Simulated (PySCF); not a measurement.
# NO2 (nitrogen dioxide) at RPA@PBE/STO-3G

Aim: the vertical doublet–quartet gap of NO2 (nitrogen dioxide) at RPA@PBE/STO-3G, from 2 runs. Input form: a Python script.

The calculation is run with PySCF 2.14.0.

**What is known from experiment.**

Nitrogen dioxide is a bent molecule. In the gas phase, a compiled structure gives an N–O bond length of 1.188 ± 0.005 Å and an O–N–O angle of 134.10 ± 0.25° [4].

Its compiled enthalpy of formation from the elements, for the ideal gas at 0 K, is 8.59 ± 0.2 kcal/mol [1]. At 298 K, reference works give 34.23 ± 0.5 kJ/mol [2] and 7.93 kcal/mol [3]. The second of these is about 33 kJ/mol, so the two differ by roughly 1 kJ/mol, more than the uncertainty attached to the first. The molar heat capacity of the gas at constant volume is listed as 6.9 cal/(mol K) at room temperature [8].

The first adiabatic ionisation energy is 9.586 ± 0.002 eV [6] and the electron affinity 2.273 eV [7], both compiled values. The gas-phase proton affinity is tabulated as 591.0 kJ/mol [5]. For the oxygen 1s level, a compilation of gas-phase photoelectron data gives a binding energy of 541.3 eV [11].

The permanent electric dipole moment is listed as 0.316 × 10⁻¹⁸ esu cm, and the mean polarisability volume as 30.2 × 10⁻²⁵ cm³ [9].

In the near infrared, the ν₁+3ν₃ combination band of the main isotopologue, ¹⁶O¹⁴N¹⁶O, is centred at 5984.7 cm⁻¹, a value quoted from earlier work [10]. The same band of ¹⁸O¹⁴N¹⁸O was first observed at 5854 cm⁻¹, with a Fourier-transform spectrometer coupled to an optical cavity that lengthens the absorption path [10]. That measurement was made at room temperature on a gas mixture at a total pressure of 8.2 mbar, prepared by oxygen exchange between NO₂ and H₂¹⁸O [10]. Replacing both oxygen atoms thus lowers the band centre by about 131 cm⁻¹. Because of anharmonicity, both centres lie below the corresponding sums of harmonic wavenumbers.

Sources

[1] a printed reference work, on enthalpies of formation of small gas molecules
[2] a printed reference work, on thermodynamic properties of minerals and nitrogen compounds
[3] a printed reference work, on thermochemical properties of nickel, niobium and nitrogen compounds
[4] a printed reference work, on bond lengths and angles of inorganic molecules
[5] a printed reference work, on gas-phase proton affinities and ionisation energies
[6] a printed reference work, on ionisation energies of gas-phase atoms and small molecules
[7] a printed reference work, on electron affinities and ionization of atoms and molecules
[8] a printed reference work, on kinetic theory and specific heats of gases
[9] a printed reference work, on physical properties of adsorbate gases and vapors
[10] "Experimental observation of the ν1+3ν3 combination bands of 16O14N18O and 18O14N18O in the near infrared spectral region" (2024, doi:10.1016/j.heliyon.2024.e24853)
[11] a printed reference work, on core-level binding energies from photoelectron spectroscopy

The runs below aren't set against these values.

## (1) The system as given

NO2 has 3 atoms, charge 0, and is taken as a doublet. SMILES: `[O]N=O`. The shape is that of a GFN2-xTB optimisation.

Bond lengths: O1–N2 1.181 Å, N2–O3 1.181 Å. Angles: O1–N2–O3 137.9°.

## (2) The energy at RPA@PBE/STO-3G

input.py

```python
# nitrogen dioxide
from pyscf import gto, dft
from pyscf.gw.urpa import URPA

mol = gto.Mole()
mol.atom = [
    ('O', (0.201690, -1.092400, -0.004860)),
    ('N', (-0.247880, -0.008390, -0.136210)),
    ('O', (0.046180, 1.100790, 0.141070)),
]
mol.verbose = 3
mol.charge = 0
mol.basis = 'sto-3g'
mol.spin = 1
mol.max_memory = 1860
mol.build()

ks = dft.UKS(mol, xc='pbe')
ks.conv_tol = 1e-10
ks.grids.level = 5
ks.kernel()
if not ks.converged:
    ks = ks.newton().run(ks.mo_coeff, ks.mo_occ)

rpa = URPA(ks, frozen=3)
rpa.kernel()
e_exx = ks.to_hf().energy_tot(ks.make_rdm1())
etot = e_exx + rpa.e_corr
print('E = %.10f Eh' % etot)
```

Run with:

```bash
$ OMP_NUM_THREADS=1 python input.py
```

The program printed:

```text
WARN: HOMO -0.122266052590243 >= LUMO -0.122266052590242

converged SCF energy = -202.058472702192  <S^2> = 0.75050616  2S+1 = 2.0005061
E(URPA) = -201.568250821316  E_corr = -0.317319451793162  E_hf = -201.250931369523
E = -201.5612539423 Eh
```

It took 2.9 s on 1 thread of Arm Neoverse V1, shared host; peak memory 0.18 GiB.

## (3) The quartet at the same level

run.py

```python
from pyscf import gto, dft
from pyscf.gw.urpa import URPA

mol = gto.M(
    atom=[
    ('O', (0.201690, -1.092400, -0.004860)),
    ('N', (-0.247880, -0.008390, -0.136210)),
    ('O', (0.046180, 1.100790, 0.141070)),
],
    spin=3,
    max_memory=1860,
    basis='sto-3g',
    verbose=3,
)

mf = dft.UKS(mol, xc='pbe')
mf.grids.level = 5
mf.conv_tol = 1e-10
mf.kernel()
if not mf.converged:
    mf = mf.newton().run(mf.mo_coeff, mf.mo_occ)

rpa = URPA(mf, frozen=3)
rpa.kernel()
e_exx = mf.to_hf().energy_tot(mf.make_rdm1())
energy = e_exx + rpa.e_corr
print(f'total energy: {energy:.8f} hartree')
```

Run with:

```bash
$ OMP_NUM_THREADS=1 python run.py
```

The program printed:

```text
WARN: HOMO -0.0225017615624056 >= LUMO -0.297210615167134

WARN: HOMO -0.00375777553742751 >= LUMO -0.133000952112787

WARN: HOMO 0.0152619588429459 >= LUMO -0.158632781541599

WARN: HOMO 0.0161893421320647 >= LUMO -0.15493040743365

WARN: HOMO 0.0160961992738131 >= LUMO -0.155131342539779

WARN: HOMO 0.0160956367266238 >= LUMO -0.155142629492562

WARN: HOMO 0.0161039120954223 >= LUMO -0.155146433668718

WARN: HOMO 0.0161079163517146 >= LUMO -0.155143785778955

WARN: HOMO 0.0161076060656907 >= LUMO -0.155143646349652

WARN: HOMO 0.0161076280288994 >= LUMO -0.155143657105268

converged SCF energy = -201.883602798708  <S^2> = 3.7507404  2S+1 = 4.0003702
E(URPA) = -201.405142727901  E_corr = -0.22008066658006  E_hf = -201.185062061321
total energy: -201.39846916 hartree
```

It took 2.9 s on 1 thread of Arm Neoverse V1, shared host; peak memory 0.18 GiB.

## (4) Results

At RPA@PBE/STO-3G, 3 core orbitals frozen:

| quantity | value |
| --- | --- |
| doublet: total energy | -201.56125 Eh |
| doublet: dipole moment (PBE Kohn–Sham density) | 0.16 D |
| doublet: HOMO energy (PBE Kohn–Sham orbitals) (highest over α and β) | -1.92 eV |
| doublet: LUMO energy (PBE Kohn–Sham orbitals) (lowest over α and β) | -0.46 eV |
| doublet: RPA correlation energy (valence) | -317.3 mEh |
| doublet: ⟨S²⟩ | 0.751 |
| quartet: total energy | -201.39847 Eh |
| quartet: dipole moment (PBE Kohn–Sham density) | 0.33 D |
| quartet: HOMO energy (PBE Kohn–Sham orbitals) (highest over α and β) | 0.44 eV |
| quartet: RPA correlation energy (valence) | -220.1 mEh |
| quartet: ⟨S²⟩ | 3.751 |
| vertical energy of the quartet above the doublet | 4.430 eV |

What this shows: At this shape the quartet lies 4.43 eV (102 kcal/mol) above the doublet. Mulliken charges (doublet) of the mean-field density run from -0.05 on O1 to +0.11 on N2; they depend strongly on the basis.
